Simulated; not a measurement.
# NF3: shape, modes and thermochemistry

The task is to find a stationary geometry of NF3, check the end point by its vibrations and derive ideal-gas thermochemistry.

The runs use an electronic-structure code, Gaussian basis; RKS PBE0-D4/def2-TZVP.

Levels to be run: relaxation at PBE0-D4/def2-TZVP; harmonic vibrations at the same level.

1 further run of the same task is left out (set aside as unsound or not needed).

### Step 1. Where the work starts

SMILES `FN(F)F`, 4 atoms, charge 0, spin multiplicity 1.

Atoms are counted from 1 here; the program's logs count them from 0.

Bond lengths: F1–N2 1.359 Å, N2–F3 1.359 Å, N2–F4 1.359 Å. Angles: F1–N2–F3 103.3°, F1–N2–F4 103.2°, F3–N2–F4 103.2°.

Coordinates:

```mol
F3N
  3D, bonds by distance, orders not assigned

  4  3  0  0  0  0  0  0  0  0999 V2000
    0.6230   -0.0006    1.0705 F   0  0
    0.3413   -0.0716   -0.2570 N   0  0
   -0.6358   -1.0143   -0.3181 F   0  0
   -0.3285    1.0865   -0.4953 F   0  0
  1  2  8  0
  2  3  8  0
  2  4  8  0
M  END
```

The start is a GFN2-xTB geometry.

### Step 2. Geometry optimisation, PBE0-D4/def2-TZVP

Input file in.yaml:

```yaml
crystal:
  periodic: [false, false, false]
  atoms:
    - {symbol: F, position_ang: [0.623050, -0.000560, 1.070480]}
    - {symbol: N, position_ang: [0.341300, -0.071640, -0.257040]}
    - {symbol: F, position_ang: [-0.635810, -1.014280, -0.318110]}
    - {symbol: F, position_ang: [-0.328540, 1.086490, -0.495330]}
basis:
  gaussian: {orbitals: def2-TZVP}
hamiltonian: {xc: pbe0, dispersion: d4}
relax: {f_tol: 0.005, max_steps: 150}
```

The run is started by

```console
dft run in.yaml --threads 4 --pin off --events-out ev --progress --plain --max-ram 10444MiB
```

The runs that follow: Harmonic vibrations.

**Question.** What will the summary of the whole plan be? Wanted: point group; shift from the start; total energy; dispersion term; dipole moment; lowest, highest wavenumber; zero-point energy.

As calculated:

| quantity | value |
| --- | --- |
| point group | C3v |
| steps | 3 |
| shift from the start (rms) | 0.011 Å |
| total energy | -9630.2844 eV |
| dispersion term | -29 meV |
| dipole moment | 0.13 D |
| lowest, highest wavenumber | 513, 1092 cm⁻¹ |
| zero-point energy | 6.7 kcal/mol |
| entropy at 298.15 K | 259.6 J/(mol K) |

**Reading.** The relaxed geometry lies 0.011 Å (rms) from the start. All wavenumbers are real, so the end point is a minimum. The stiffest mode, 1092 cm⁻¹, is an N–F stretch with bend. The largest Mulliken charge, +0.25 e, sits on N2.

**Sources of the measured values.**

NF₃ is a trigonal pyramid with three equivalent N–F single bonds and a lone pair on nitrogen. Reference works give the bond length as 1.371 Å [4], 1.37 Å [5] and 1.36 ± 0.02 Å [6], and the F–N–F angle as 102.1° [5], 102.3° [7] and 102.5 ± 1.5° [6]. These compiled geometries are a guide rather than a fine test.

The compiled rotational constants are more precise: B₀ = 0.356282 cm⁻¹ for the ¹⁴N species [9], and 10680.96 MHz perpendicular to the symmetry axis, from rotational spectroscopy [10]. After conversion of units they agree to about one part in 10⁵. A bond length of 1.371 Å with an angle of 102.1° reproduces them to about 0.1%, whereas 1.36 Å with 102.5° gives a constant more than 1% too large, though still within the uncertainty of that bond length.

Two compiled fundamentals belong to the N–F stretches: ν₁, the symmetric one, at 1032 cm⁻¹ and ν₃, the degenerate one, at 905 cm⁻¹ [13].

The mean N–F bond energy is compiled as 66.7 kcal/mol [8]. Removing the first fluorine, NF₃ → NF₂ + F, takes 58.4 ± 4.4 kcal/mol [3], a different quantity. This was derived through a thermochemical cycle from the N₂F₄ dissociation enthalpy, measured by mass spectrometry, and literature formation enthalpies, among them −29.7 ± 1.8 kcal/mol for NF₃, quoted from earlier work [3].

For the formation enthalpy of the gas, reference works give a standard value of −132.1 kJ/mol [1], about −32 kcal/mol, and −30.06 ± 0.3 kcal/mol for the ideal gas at 0 K [2]. The gap between these two has the sign and rough size expected for warming from 0 K to room temperature. Putting the standard value into the cycle would raise the first dissociation energy by about 2 kcal/mol, well inside its uncertainty.

A static calculation should give harmonic stretching wavenumbers roughly 20 cm⁻¹ above the fundamentals, an equilibrium rotational constant slightly above B₀, and an atomisation energy larger by the zero-point energy, roughly 6 kcal/mol.

The compiled dipole moments are small and close together: 0.23 D [5], 0.235 D [11] and 0.24 D [12]. Reference works also give a ¹⁴N quadrupole coupling with a magnitude of 7.07 MHz in the gas [14] (the constant along the symmetry axis is negative) and an average ground-state dipole polarizability of 3.62 × 10⁻²⁴ cm³ [15]. The latter is a static value that likely includes a vibrational part, so a purely electronic polarizability should come out clearly lower. The compiled first ionisation energy, 13.2 eV [16], is an old value; the modern one is near 13 eV.

Sources

[1] a printed reference work, on standard thermodynamic data of inorganic substances
[2] a printed reference work, on enthalpies of formation of small gas molecules
[3] "Mass Spectrometric Study of NF2, NF3, N2F2, and N2F4" (1961, doi:10.6028/jres.065A.041)
[4] a printed reference work, on bond lengths, covalent radii and electronegativity differences
[5] a printed reference work, on dipole moments and bond data of small molecules
[6] a printed reference work, on bond lengths and angles of inorganic molecules
[7] a printed reference work, on bond angles and electron pair repulsion in molecules
[8] a printed reference work, on polar covalence and bond energies of gaseous halides
[9] a printed reference work, on rotational constants and geometries of four-atomic molecules
[10] a printed reference work, on rotational energy levels of symmetric rotor molecules
[11] a printed reference work, on permittivity and dipole moments of gases
[12] a printed reference work, on molecular shape and dipole moments of molecules
[13] a printed reference work, on rotational constants, vibrational frequencies and rotation barriers of molecules
[14] a printed reference work, on nuclear quadrupole resonance of inorganic compounds
[15] a printed reference work, on average electric dipole polarizabilities of molecules
[16] a printed reference work, on ionisation energies of atoms and small molecules

A printed reference work, data compilation reports, for the gas of F3N: vibrational band 905 cm⁻¹; vibrational band 1032 cm⁻¹.

From NIST CCCBDB Release 22 (SRD 101), experimental dipoles, for the gas of F3N: dipole moment 0.235 D.

From CRC Handbook of Chemistry and Physics, for the gas of F3N at 298.15 K: entropy 260.8 J/mol/K.

Run times: 3 timed runs behind this (inputs of 4 atoms) took 0.8 to 21 s of wall time each, on 4 threads of Arm Neoverse N1. Of these: PBE0-D4/def2-TZVP relaxation, 4.4 s; PBE0-D4/def2-TZVP vibrational analysis, 21 s. The times give a sense of scale, and aren't a controlled comparison. The hosts were shared, so the times are rough. The program was a development build.
